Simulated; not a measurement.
**ZnS: other elements on the same sites**

The structure type of ZnS is kept and its elements are changed: S → Se; S → P; Zn → Mn. Wanted are volume, gap and formation energy of each.

Method: DFT PBEsol, scalar-relativistic, plane waves, PAW.

2 further runs of the same task are left out: 1 that didn't finish, 1 set aside as unsound or not needed.

**Measured values to compare with.**

From a printed reference work, data compilation, for a bulk crystal of ZnSe at 300 K: lattice constant a 5.6685 ± 0.0004 Å.

How close the calculation comes is told below.

### Step 1. The starting structure

The structure is cubic, space group F-43m (No. 216). Conventional cell: a = 5.356 Å, b = 5.356 Å, c = 5.356 Å, α = 90.00°, β = 90.00°, γ = 90.00°. Around Zn (site symmetry -43m) lie 4 S at 2.32 Å. S (site symmetry -43m) is surrounded by 4 Zn at 2.32 Å.

Coordinates:

```xyz
2
Lattice="0.0000 2.6780 2.6780 2.6780 0.0000 2.6780 2.6780 2.6780 0.0000" Properties=species:S:1:pos:R:3 pbc="T T T"
Zn    0.0000    0.0000    0.0000
S     1.3390    1.3390    1.3390
```

It goes back to an entry of the Materials Project.

This cell was relaxed beforehand with the same method: volume 19.21 Å³/atom, gap on the mesh 2.09 eV.

### Step 2. The substitution S → Se

ZnSe starts from the relaxed positions of ZnS, with all lengths scaled by 1.043, a guess from tabulated radii.

### Step 3. Probe: one point at the start (ZnSe)

input.yaml reads:

```yaml
crystal:
  lattice:
    - [0.0, 2.7934469167, 2.7934469167]
    - [2.7934469167, 0.0, 2.7934469167]
    - [2.7934469167, 2.7934469167, 0.0]
  atoms:
    - { symbol: Zn, position: [0.0, 0.0, 0.0] }
    - { symbol: Se, position: [0.25, 0.25, 0.25] }
basis:
  ecutwfc: 420
kpoints:
  mp_grid: { grid: [6, 6, 6] }
hamiltonian:
  xc: pbesol
scf:
  occupations: { method: gaussian, width: 0.1 }
output:
  forces: true
  stress: true
  eigenvalues: true
```

Command:

```bash
$ dft run input.yaml --threads 1 --pin off --max-ram 2560MiB --backend cpu --events-out ev --progress --plain --runs-dir out
```

Output (excerpt; [...] marks lines left out):

```text
[...]
SCF converged after 6 iterations
Free energy (F): -8706.442736 eV
[...]
E sigma→0 (E₀):  -8706.442736 eV
Fermi energy:    7.927272 eV
[...]
--- Forces (eV/Å), atoms counted from 1 ---
  atom   1  Zn     0.00000000    -0.00000000     0.00000000
  atom   2  Se    -0.00000000    -0.00000000     0.00000000
[...]
--- Stress (GPa, compression-positive) ---
        1.746731       0.000000      -0.000000
        0.000000       1.746731       0.000000
        0.000000       0.000000       1.746731
  P = ⅓ Tr σ = 1.7467 GPa (17.467 kbar)
--- Band table (eV; the first three rows and the last of 16) ---
  k-point 0: bands = ["-39.7448", "-39.7448", "-39.7448", "-39.7395", "-39.7395", "-6.3204", "0.5293", "0.5293", "0.5293", "0.9411", "0.9411", "7.2548", "7.2548", "7.2548", "8.5916", "12.9804", "12.9804", "12.9804"]
[...]
```

Run time: 1.5 s. Hardware: 1 thread of Intel Xeon Platinum 8259CL at 2.50GHz (Skylake/Cascade Lake), shared host; peak memory 0.36 GiB.

From the probe: pressure 1.7 GPa, largest force 0.00 eV/Å, gap on this mesh 1.34 eV. The gap decides the next run's mesh: 8×8×8 points and a smearing of 0.02 eV.

### Step 4. Full relaxation (ZnSe)

Edit input.yaml of step 3 so:

```diff
@@ -11,3 +11,3 @@
 kpoints:
-  mp_grid: { grid: [6, 6, 6] }
+  mp_grid: { grid: [8, 8, 8] }
 hamiltonian:
@@ -15,3 +15,3 @@
 scf:
-  occupations: { method: gaussian, width: 0.1 }
+  occupations: { method: gaussian, width: 0.02 }
 output:
@@ -20 +20,6 @@
   eigenvalues: true
+relax:
+  adjacent_minimum: "off"
+  f_tol: 0.01
+  max_steps: 60
+  cell: { stress_tol: 0.1 }
```

Command:

```bash
$ dft run input.yaml --threads 1 --pin off --max-ram 2560MiB --backend cpu --events-out ev --progress --plain --runs-dir out
```

Output:

```text
Warning: RAYON_NUM_THREADS=1 ignored (pool sized by the plan → 1); use --threads N
Engine: dft, x86_64-unknown-linux-gnu
Pseudopotentials: kind: paw
Pseudopotential: Zn, paw, valence charge 12, recommended cutoff 420 eV (normal), Zn.paw
Pseudopotential: Se, paw, valence charge 16, recommended cutoff 420 eV (normal), Se.paw
Functional definition: PBEsol
  exchange = pbesol_x
  correlation = pbesol_c
Crystal: 2 atoms, lattice volume = 43.596 Å³
Basis set: ecut = 420 eV, 869 PW (Γ), exchange–correlation on 54×54×54 points (8 copies of the dense FFT grid, shifted against one another)
Bands: 18, of which v1, the nominal top of the filled ones, is band 14 counted from 1 (13 counted from 0)
Symmetry: 24 space group operations
Space group: F-43m (ITA 216), of the structure as read, at distance tolerance 3.5e-5 Å
k-points: 29 of 512 (time reversal used)
Non-local potential: Zn, projectors of the file, l = 0: 2, l = 1: 2, l = 2: 3, l = 3: 1
Non-local potential: Se, projectors of the file, l = 0: 2, l = 1: 2, l = 2: 3, l = 3: 1
PAW form: soft (Blöchl's): semilocal exchange-correlation on the pseudo side does not see the compensation charge
PAW frozen core: Zn, regenerated for the run's functional, and the local potential with it (the file was generated under x = pbe(κ = 0.804, μ = 0.2195149727645171), c = pbe(β = 0.06672455060314922))
PAW frozen core: Se, regenerated for the run's functional, and the local potential with it (the file was generated under x = pbe(κ = 0.804, μ = 0.2195149727645171), c = pbe(β = 0.06672455060314922))
PAW one-centre angular grid: Zn, 590 points (default); XC on 64 Gauss nodes
PAW one-centre angular grid: Se, 590 points (default); XC on 64 Gauss nodes
Initial density: superposition of atomic densities (neutral atoms: chi_scale 0, normalization atom), corrected by the library's trained network
Initial wavefunctions: pseudopotential atomic-orbital guess
Functional: x = pbesol(κ = 0.804, μ = 0.12345679012345678), c = pbesol(β = 0.046)
SCF iter   1: F=—  HF=-8706.451173 eV  |F-HF|=—  |Δ(HF+E_count)|=         —  Δρ=4.01e-3  dr2=6.58e-3  ethr=1.77e-3  ⟨swp⟩=6.0  Hψ=2764  notcnv=0
preconditioner: auto → none  [insulator: Δε(μ)=1.309 eV  Ē_g=12.031 eV  σ=0.020 eV  W_gap=1.00  n_scr=14 (ndim 8)  ℏωp=23.9 eV  f_vac=0.106  D(μ)=0.00/eV (n_scr^D=0)  ε∞_Penn≈4.9]
SCF iter   2: F=—  HF=-8706.448832 eV  |F-HF|=—  |Δ(HF+E_count)|=   2.34e-3  Δρ=1.02e-3  dr2=2.85e-4  ethr=2.35e-5  ⟨swp⟩=2.1  Hψ=1120  notcnv=0
SCF iter   3: F=—  HF=-8706.448764 eV  |F-HF|=—  |Δ(HF+E_count)|=   6.77e-5  Δρ=8.42e-4  dr2=1.74e-4  ethr=1.02e-6  ⟨swp⟩=2.0  Hψ=859  notcnv=0
SCF iter   4: F=—  HF=-8706.448737 eV  |F-HF|=—  |Δ(HF+E_count)|=   2.69e-5  Δρ=2.93e-4  dr2=2.19e-5  ethr=6.21e-7  ⟨swp⟩=2.0  Hψ=670  notcnv=0
SCF iter   5: F=—  HF=-8706.448742 eV  |F-HF|=—  |Δ(HF+E_count)|=   4.35e-6  Δρ=6.50e-5  dr2=1.05e-6  ethr=7.83e-8  ⟨swp⟩=2.7  Hψ=787  notcnv=0
SCF iter   6: F=-8706.448742 eV  HF=-8706.448742 eV  |F-HF|=1.45e-8  |Δ(HF+E_count)|=   5.56e-7  Δρ=7.69e-6  dr2=1.80e-8  ethr=3.57e-10  ⟨swp⟩=3.4  Hψ=2273  notcnv=0
SCF 1 converged in 6 iterations: F = -8706.448742 eV  dr2 = 1.80e-8
relax step   1: F+E_penalty+E_count = -8706.44874218 eV  Δ(F+E_penalty+E_count) = +0.000e0 eV  max|allowed force component| = 1.318e-16 eV/Å  Δτ_max = 0.0000 Å  P = +1.718 GPa  Ω = 43.596 Å³  (6 SCF iters, dr2 threshold 1.00e-7 eV, accepted)
Crystal: 2 atoms, lattice volume = 44.385 Å³
Basis set: ecut = 420 eV, 893 PW (Γ), exchange–correlation on 54×54×54 points (8 copies of the dense FFT grid, shifted against one another)
Initial density: handed on by an earlier stage of this run
Initial wavefunctions: those handed on with the density
iter 1 solved again at ethr=6.57e-7 eV; its pass at ethr=3.10e-3 eV (dr2=1.84e-4 eV) is discarded
SCF iter   1: F=—  HF=-8706.453819 eV  |F-HF|=—  |Δ(HF+E_count)|=         —  Δρ=6.29e-4  dr2=1.76e-4  ethr=6.57e-7  ⟨swp⟩=2.3  Hψ=3389  notcnv=0
preconditioner: auto → none  [insulator: Δε(μ)=1.269 eV  Ē_g=11.966 eV  σ=0.020 eV  W_gap=1.00  n_scr=14 (ndim 8)  ℏωp=23.6 eV  f_vac=0.104  D(μ)=0.00/eV (n_scr^D=0)  ε∞_Penn≈4.9]
SCF iter   2: F=—  HF=-8706.453790 eV  |F-HF|=—  |Δ(HF+E_count)|=   2.86e-5  Δρ=3.60e-4  dr2=3.62e-5  ethr=6.29e-7  ⟨swp⟩=2.0  Hψ=755  notcnv=0
SCF iter   3: F=—  HF=-8706.453799 eV  |F-HF|=—  |Δ(HF+E_count)|=   8.57e-6  Δρ=2.08e-4  dr2=1.55e-5  ethr=1.29e-7  ⟨swp⟩=2.0  Hψ=755  notcnv=0
SCF iter   4: F=—  HF=-8706.453790 eV  |F-HF|=—  |Δ(HF+E_count)|=   8.43e-6  Δρ=4.64e-5  dr2=5.40e-7  ethr=5.54e-8  ⟨swp⟩=2.0  Hψ=754  notcnv=0
SCF iter   5: F=-8706.453790 eV  HF=-8706.453790 eV  |F-HF|=4.00e-11  |Δ(HF+E_count)|=   2.38e-9  Δρ=6.46e-6  dr2=1.67e-8  ethr=7.14e-10  ⟨swp⟩=5.0  Hψ=2359  notcnv=0
SCF 2 converged in 5 iterations: F = -8706.453790 eV  dr2 = 1.67e-8
relax step   2: F+E_penalty+E_count = -8706.45379015 eV  Δ(F+E_penalty+E_count) = -5.048e-3 eV  max|allowed force component| = 4.973e-17 eV/Å  Δτ_max = 0.0000 Å  P = +0.463 GPa  Ω = 44.385 Å³  energy of the carried Pulay correction = -2.677e-4 eV  (5 SCF iters, dr2 threshold 2.00e-7 eV, accepted)
Crystal: 2 atoms, lattice volume = 44.683 Å³
iter 1 solved again at ethr=1.27e-7 eV; its pass at ethr=3.10e-3 eV (dr2=3.55e-5 eV) is discarded
SCF iter   1: F=—  HF=-8706.454142 eV  |F-HF|=—  |Δ(HF+E_count)|=         —  Δρ=2.28e-4  dr2=2.39e-5  ethr=1.27e-7  ⟨swp⟩=3.0  Hψ=3199  notcnv=0
preconditioner: auto → none  [insulator: Δε(μ)=1.241 eV  Ē_g=11.935 eV  σ=0.020 eV  W_gap=1.00  n_scr=14 (ndim 8)  ℏωp=23.6 eV  f_vac=0.104  D(μ)=0.00/eV (n_scr^D=0)  ε∞_Penn≈4.9]
SCF iter   2: F=—  HF=-8706.454136 eV  |F-HF|=—  |Δ(HF+E_count)|=   6.52e-6  Δρ=1.37e-4  dr2=5.07e-6  ethr=8.53e-8  ⟨swp⟩=2.5  Hψ=751  notcnv=0
SCF iter   3: F=—  HF=-8706.454137 eV  |F-HF|=—  |Δ(HF+E_count)|=   1.38e-6  Δρ=8.13e-5  dr2=2.37e-6  ethr=1.81e-8  ⟨swp⟩=2.0  Hψ=757  notcnv=0
SCF iter   4: F=-8706.454136 eV  HF=-8706.454136 eV  |F-HF|=2.31e-8  |Δ(HF+E_count)|=   1.31e-6  Δρ=1.69e-5  dr2=7.26e-8  ethr=7.14e-10  ⟨swp⟩=3.3  Hψ=2216  notcnv=0
SCF 3 converged in 4 iterations: F = -8706.454136 eV  dr2 = 7.26e-8
relax step   3: F+E_penalty+E_count = -8706.45413590 eV  Δ(F+E_penalty+E_count) = -3.457e-4 eV  max|allowed force component| = 6.418e-17 eV/Å  Δτ_max = 0.0000 Å  P = +0.020 GPa  Ω = 44.683 Å³  energy of the carried Pulay correction = -3.676e-4 eV  (4 SCF iters, dr2 threshold 2.00e-7 eV, accepted)
Initial wavefunctions: pseudopotential atomic-orbital guess (no wavefunctions were taken with the density)
iter 1 solved again at ethr=7.62e-8 eV; its pass at ethr=3.10e-3 eV (dr2=2.13e-5 eV) is discarded
SCF iter   1: F=—  HF=-8706.454125 eV  |F-HF|=—  |Δ(HF+E_count)|=         —  Δρ=2.82e-4  dr2=1.08e-6  ethr=7.62e-8  ⟨swp⟩=2.9  Hψ=3982  notcnv=0
preconditioner: auto → none  [insulator: Δε(μ)=1.241 eV  Ē_g=11.938 eV  σ=0.020 eV  W_gap=1.00  n_scr=14 (ndim 8)  ℏωp=23.6 eV  f_vac=0.104  D(μ)=0.00/eV (n_scr^D=0)  ε∞_Penn≈4.9]
SCF iter   2: F=—  HF=-8706.454404 eV  |F-HF|=—  |Δ(HF+E_count)|=   2.80e-4  Δρ=1.44e-4  dr2=4.44e-7  ethr=3.85e-9  ⟨swp⟩=2.0  Hψ=758  notcnv=0
SCF iter   3: F=—  HF=-8706.454489 eV  |F-HF|=—  |Δ(HF+E_count)|=   8.44e-5  Δρ=3.29e-5  dr2=2.47e-7  ethr=1.59e-9  ⟨swp⟩=2.0  Hψ=771  notcnv=0
SCF iter   4: F=—  HF=-8706.454490 eV  |F-HF|=—  |Δ(HF+E_count)|=   1.00e-6  Δρ=9.21e-6  dr2=3.34e-9  ethr=8.83e-10  ⟨swp⟩=2.0  Hψ=754  notcnv=0
SCF iter   5: F=—  HF=-8706.454490 eV  |F-HF|=—  |Δ(HF+E_count)|=   3.10e-7  Δρ=1.08e-6  dr2=2.08e-10  ethr=1.19e-11  ⟨swp⟩=2.0  Hψ=740  notcnv=0
SCF iter   6: F=-8706.454490 eV  HF=-8706.454490 eV  |F-HF|=3.49e-10  |Δ(HF+E_count)|=   3.74e-9  Δρ=3.48e-7  dr2=3.06e-11  ethr=1.00e-12  ⟨swp⟩=4.2  Hψ=1850  notcnv=0
SCF 4 converged in 6 iterations: F = -8706.454490 eV  dr2 = 3.06e-11
relax step   4: F+E_penalty+E_count = -8706.45449024 eV  Δ(F+E_penalty+E_count) = -3.543e-4 eV  max|allowed force component| = 8.095e-17 eV/Å  Δτ_max = 0.0000 Å  P = +0.020 GPa  Ω = 44.683 Å³  stress off target by 1.95e-2 GPa  SCF on the basis re-selected at this cell (its energy is not comparable with the rows above)  (6 SCF iters)
basis re-selected at this cell: Δ(F+E_penalty+E_count) = -3.543e-4 eV, ΔP = -0.000 GPa vs the last step (what re-selecting the basis moved, of the pressure what is left beyond the Pulay correction that the steps carried, after the strain that the cell walked since its last selection, with what the two solves' SCF thresholds leave and, on support functions, any second-order correction that the steps lacked; it is no measure of the basis error at this ecutwfc). This SCF's stress stands 1.95e-2 GPa from its target on what of the cell is left free (relax.cell.stress_tol is 1.00e-1 GPa) and its largest allowed force component is 8.10e-17 eV/Å (relax.f_tol is 1.00e-2 eV/Å): within both
SCF converged after 6 iterations
Free energy (F): -8706.454490 eV
Harris-Foulkes:  -8706.454490 eV  (|F-HF|=3.49e-10)
Internal energy: -8706.454490 eV  (E = F + TS)
E sigma→0 (E₀):  -8706.454490 eV
Fermi energy:    7.521908 eV
--- Per-component energies (eV) ---
  E_band       = -380.467912
  E_kinetic    = 250.426767
  E_local      = -4366.915479  (includes V_loc(G=0)·N_el)
  E_nonlocal   = 22.589934
  E_hartree    = 2021.235147
  E_xc         = -239.175809
  E_vxc        = -150.841666  (∫ρ·V_xc dr)
  E_paw        = -3658.725089  (= ΣΔE_a)
  E_vpaw       = -178.197077  (= ΣTr[D̂ρ^β])
  E_aug_tail   = -0.000929  (compensation charges beyond the density's cutoff)
  E_ewald      = -2737.694837
  E_core_change = 1.805805  (= ΣΔE_core)
  E_smearing   = -0.000000  (= −TS)
  E_closure    = -0.000000  (closes the sum)
  Σ components = -8706.454490   (vs F -8706.454490, Δ=0.00e0)
--- Forces (eV/Å), atoms counted from 1 ---
  atom   1  Zn     0.00000000    -0.00000000    -0.00000000
  atom   2  Se    -0.00000000     0.00000000     0.00000000
  max |Σ_I F_I| component: 9.71e-17 eV/Å
--- Stress (GPa, compression-positive) ---
        0.019505       0.000000       0.000000
       -0.000000       0.019505       0.000000
        0.000000       0.000000       0.019505
  P = ⅓ Tr σ = 0.0195 GPa (0.195 kbar)
--- Band table (eV; the first three rows and the last of 29) ---
  k-point 0: bands = ["-40.0481", "-40.0481", "-40.0481", "-40.0433", "-40.0433", "-6.5067", "0.2772", "0.2772", "0.2772", "0.6659", "0.6659", "6.9018", "6.9018", "6.9018", "8.1417", "12.6407", "12.6407", "12.6407"]
  k-point 1: bands = ["-40.0481", "-40.0481", "-40.0481", "-40.0433", "-40.0433", "-6.4016", "0.2819", "0.2938", "0.2938", "0.6644", "0.6644", "5.5419", "6.7429", "6.7429", "9.1502", "12.5757", "12.9023", "12.9023"]
  k-point 2: bands = ["-40.0481", "-40.0480", "-40.0480", "-40.0433", "-40.0433", "-6.1280", "0.3303", "0.3303", "0.3325", "0.6658", "0.6658", "3.7730", "6.4050", "6.4050", "9.6036", "13.2850", "13.2850", "13.4128"]
  k-point 28: bands = ["-40.0480", "-40.0480", "-40.0477", "-40.0433", "-40.0432", "-5.3912", "0.3930", "0.4947", "0.6275", "0.6342", "0.9813", "2.0955", "4.0302", "4.1133", "12.2637", "12.5061", "13.8109", "14.4855"]
--- Relaxed structure (3 steps of the walk, 3 accepted, 1 SCFs on fresh bases) ---
  F+E_penalty+E_count = -8706.45449024 eV   max|allowed force component| = 8.095e-17 eV/Å   (the final SCF, on the basis selected at the relaxed cell)
  cell:  # Å, volume = 44.6828 Å³
    - [1.7833802115134549e-34, 2.8164599399374857, 2.8164599399374857]
    - [2.8164599399374857, 3.159130660395266e-33, 2.8164599399374857]
    - [2.8164599399374857, 2.8164599399374857, 4.3820199482902076e-33]
  atoms:
    - { symbol: Zn, position: [-6.190647781990501e-34, 5.5299289931933705e-34, 6.880093474648376e-34] }
    - { symbol: Se, position: [0.25, 0.25, 0.25] }
```

Wall time 15 s (1 thread of Intel Xeon Platinum 8259CL at 2.50GHz (Skylake/Cascade Lake), shared host); peak memory 0.4 GiB.

Relaxation path:

```
step  E - E(step 1) (eV/cell)  largest force component (eV/Å)  pressure (GPa)  volume (Å³)
   1                   0.0000                          0.0000            1.72        43.60
   2                  -0.0050                          0.0000            0.46        44.39
   3                  -0.0054                          0.0000            0.02        44.68
   4                  -0.0057                          0.0000            0.02        44.68
```

Step 1 is the start. Step 4 repeats the geometry before it on a plane-wave basis chosen anew for that cell, so its energy need not be comparable with the rows above.

Lengths and angles in the start's conventional setting:

|  | before | after | change |
| --- | --- | --- | --- |
| a (Å) | 5.587 | 5.633 | +0.8 % |
| b (Å) | 5.587 | 5.633 | +0.8 % |
| c (Å) | 5.587 | 5.633 | +0.8 % |
| volume (Å³/atom) | 21.80 | 22.34 | +2.5 % |
| shortest distance (Å) | 2.419 | 2.439 | +0.8 % |
| space group (0.01 Å) | F-43m | F-43m | same |

The run keeps the 24 symmetry operations of the start, so it could not have lowered the symmetry.

### Step 5. Band edges over the zone (ZnSe)

input.yaml reads:

```yaml
crystal:
  lattice:
    - [0.0, 2.8164599399, 2.8164599399]
    - [2.8164599399, 0.0, 2.8164599399]
    - [2.8164599399, 2.8164599399, 0.0]
  atoms:
    - { symbol: Zn, position: [0.0, 0.0, 0.0] }
    - { symbol: Se, position: [0.25, 0.25, 0.25] }
basis:
  ecutwfc: 420
kpoints:
  mp_grid: { grid: [8, 8, 8] }
  band_path: { path: [VBM, CBM], npoints: 2 }
hamiltonian:
  xc: pbesol
scf:
  occupations: { method: gaussian, width: 0.02 }
output:
  forces: true
  stress: true
  eigenvalues: true
checkpoint:
  read: start.run
  write: ck
  compress: false
  write_wavefunctions: false
  write_every: 100000
```

Command:

```bash
$ dft run input.yaml --threads 1 --pin off --max-ram 2560MiB --backend cpu --events-out ev --progress --plain --runs-dir out
```

Output (excerpt; [...] marks lines left out):

```text
[...]
SCF converged after 2 iterations
Free energy (F): -8706.454490 eV
[...]
E sigma→0 (E₀):  -8706.454490 eV
Fermi energy:    7.521909 eV
[...]
--- Forces (eV/Å), atoms counted from 1 ---
  atom   1  Zn     0.00000000    -0.00000000     0.00000000
  atom   2  Se    -0.00000000     0.00000000     0.00000000
[...]
--- Stress (GPa, compression-positive) ---
        0.019523      -0.000000      -0.000000
       -0.000000       0.019523       0.000000
       -0.000000       0.000000       0.019523
  P = ⅓ Tr σ = 0.0195 GPa (0.195 kbar)
--- Band table (eV; the first three rows and the last of 29) ---
  k-point 0: bands = ["-40.0481", "-40.0481", "-40.0481", "-40.0432", "-40.0432", "-6.5067", "0.2772", "0.2772", "0.2772", "0.6659", "0.6659", "6.9018", "6.9018", "6.9018", "8.1417", "12.6407", "12.6407", "12.6407"]
[...]
```

It took 4 s on 1 thread of Intel Xeon Platinum 8259CL at 2.50GHz (Skylake/Cascade Lake), shared host; peak memory 0.38 GiB.

start.run is the saved state of the run that this one goes on from.

bands.tsv puts the valence top at k = (0.000, 0.000, 0.000) and the conduction bottom at (0.000, 0.000, 0.000) (fractions of the reciprocal vectors), 1.240 eV apart.

### Step 6. Swap S → P

The start of ZnP: fractional positions of relaxed ZnS, cell scaled by 1.006, a guess from tabulated radii.

### Step 7. Quick check of gap, pressure and forces (ZnP)

input.yaml reads:

```yaml
crystal:
  lattice:
    - [0.0, 2.6935032532, 2.6935032532]
    - [2.6935032532, 0.0, 2.6935032532]
    - [2.6935032532, 2.6935032532, 0.0]
  atoms:
    - { symbol: Zn, position: [0.0, 0.0, 0.0] }
    - { symbol: P, position: [0.25, 0.25, 0.25] }
basis:
  ecutwfc: 420
kpoints:
  mp_grid: { grid: [6, 6, 6] }
hamiltonian:
  xc: pbesol
scf:
  occupations: { method: gaussian, width: 0.1 }
output:
  forces: true
  stress: true
  eigenvalues: true
```

Command:

```bash
$ dft run input.yaml --threads 1 --pin off --max-ram 2560MiB --backend cpu --events-out ev --progress --plain --runs-dir out
```

Output (excerpt; [...] marks lines left out):

```text
[...]
SCF converged after 7 iterations
Free energy (F): -4020.718912 eV
[...]
E sigma→0 (E₀):  -4020.713361 eV
Entropy (-TS):   -0.011102 eV (-5.551 meV/atom)
Fermi energy:    5.864970 eV
[...]
--- Forces (eV/Å), atoms counted from 1 ---
  atom   1  Zn     0.00000000    -0.00000000     0.00000000
  atom   2  P     -0.00000000    -0.00000000    -0.00000000
[...]
--- Stress (GPa, compression-positive) ---
       -0.865896       0.000000       0.000000
        0.000000      -0.865896      -0.000000
        0.000000      -0.000000      -0.865896
  P = ⅓ Tr σ = -0.8659 GPa (-8.659 kbar)
--- Band table (eV; the first three rows and the last of 16) ---
  k-point 0: bands = ["-5.4497", "-0.8535", "-0.8535", "-0.8535", "-0.4624", "-0.4624", "7.4868", "7.4868", "7.4868", "9.9886", "11.8635", "11.8635", "11.8635"]
[...]
```

Run time: 1.3 s. Hardware: 1 thread of Intel Xeon Platinum 8259CL at 2.50GHz (Skylake/Cascade Lake), shared host; peak memory 0.34 GiB.

The probe gives pressure -0.9 GPa, largest force 0.00 eV/Å, gap on this mesh none (metal). The gap decides the next run's mesh: 14×14×14 points.

(Part 1 of 4 ends here.)
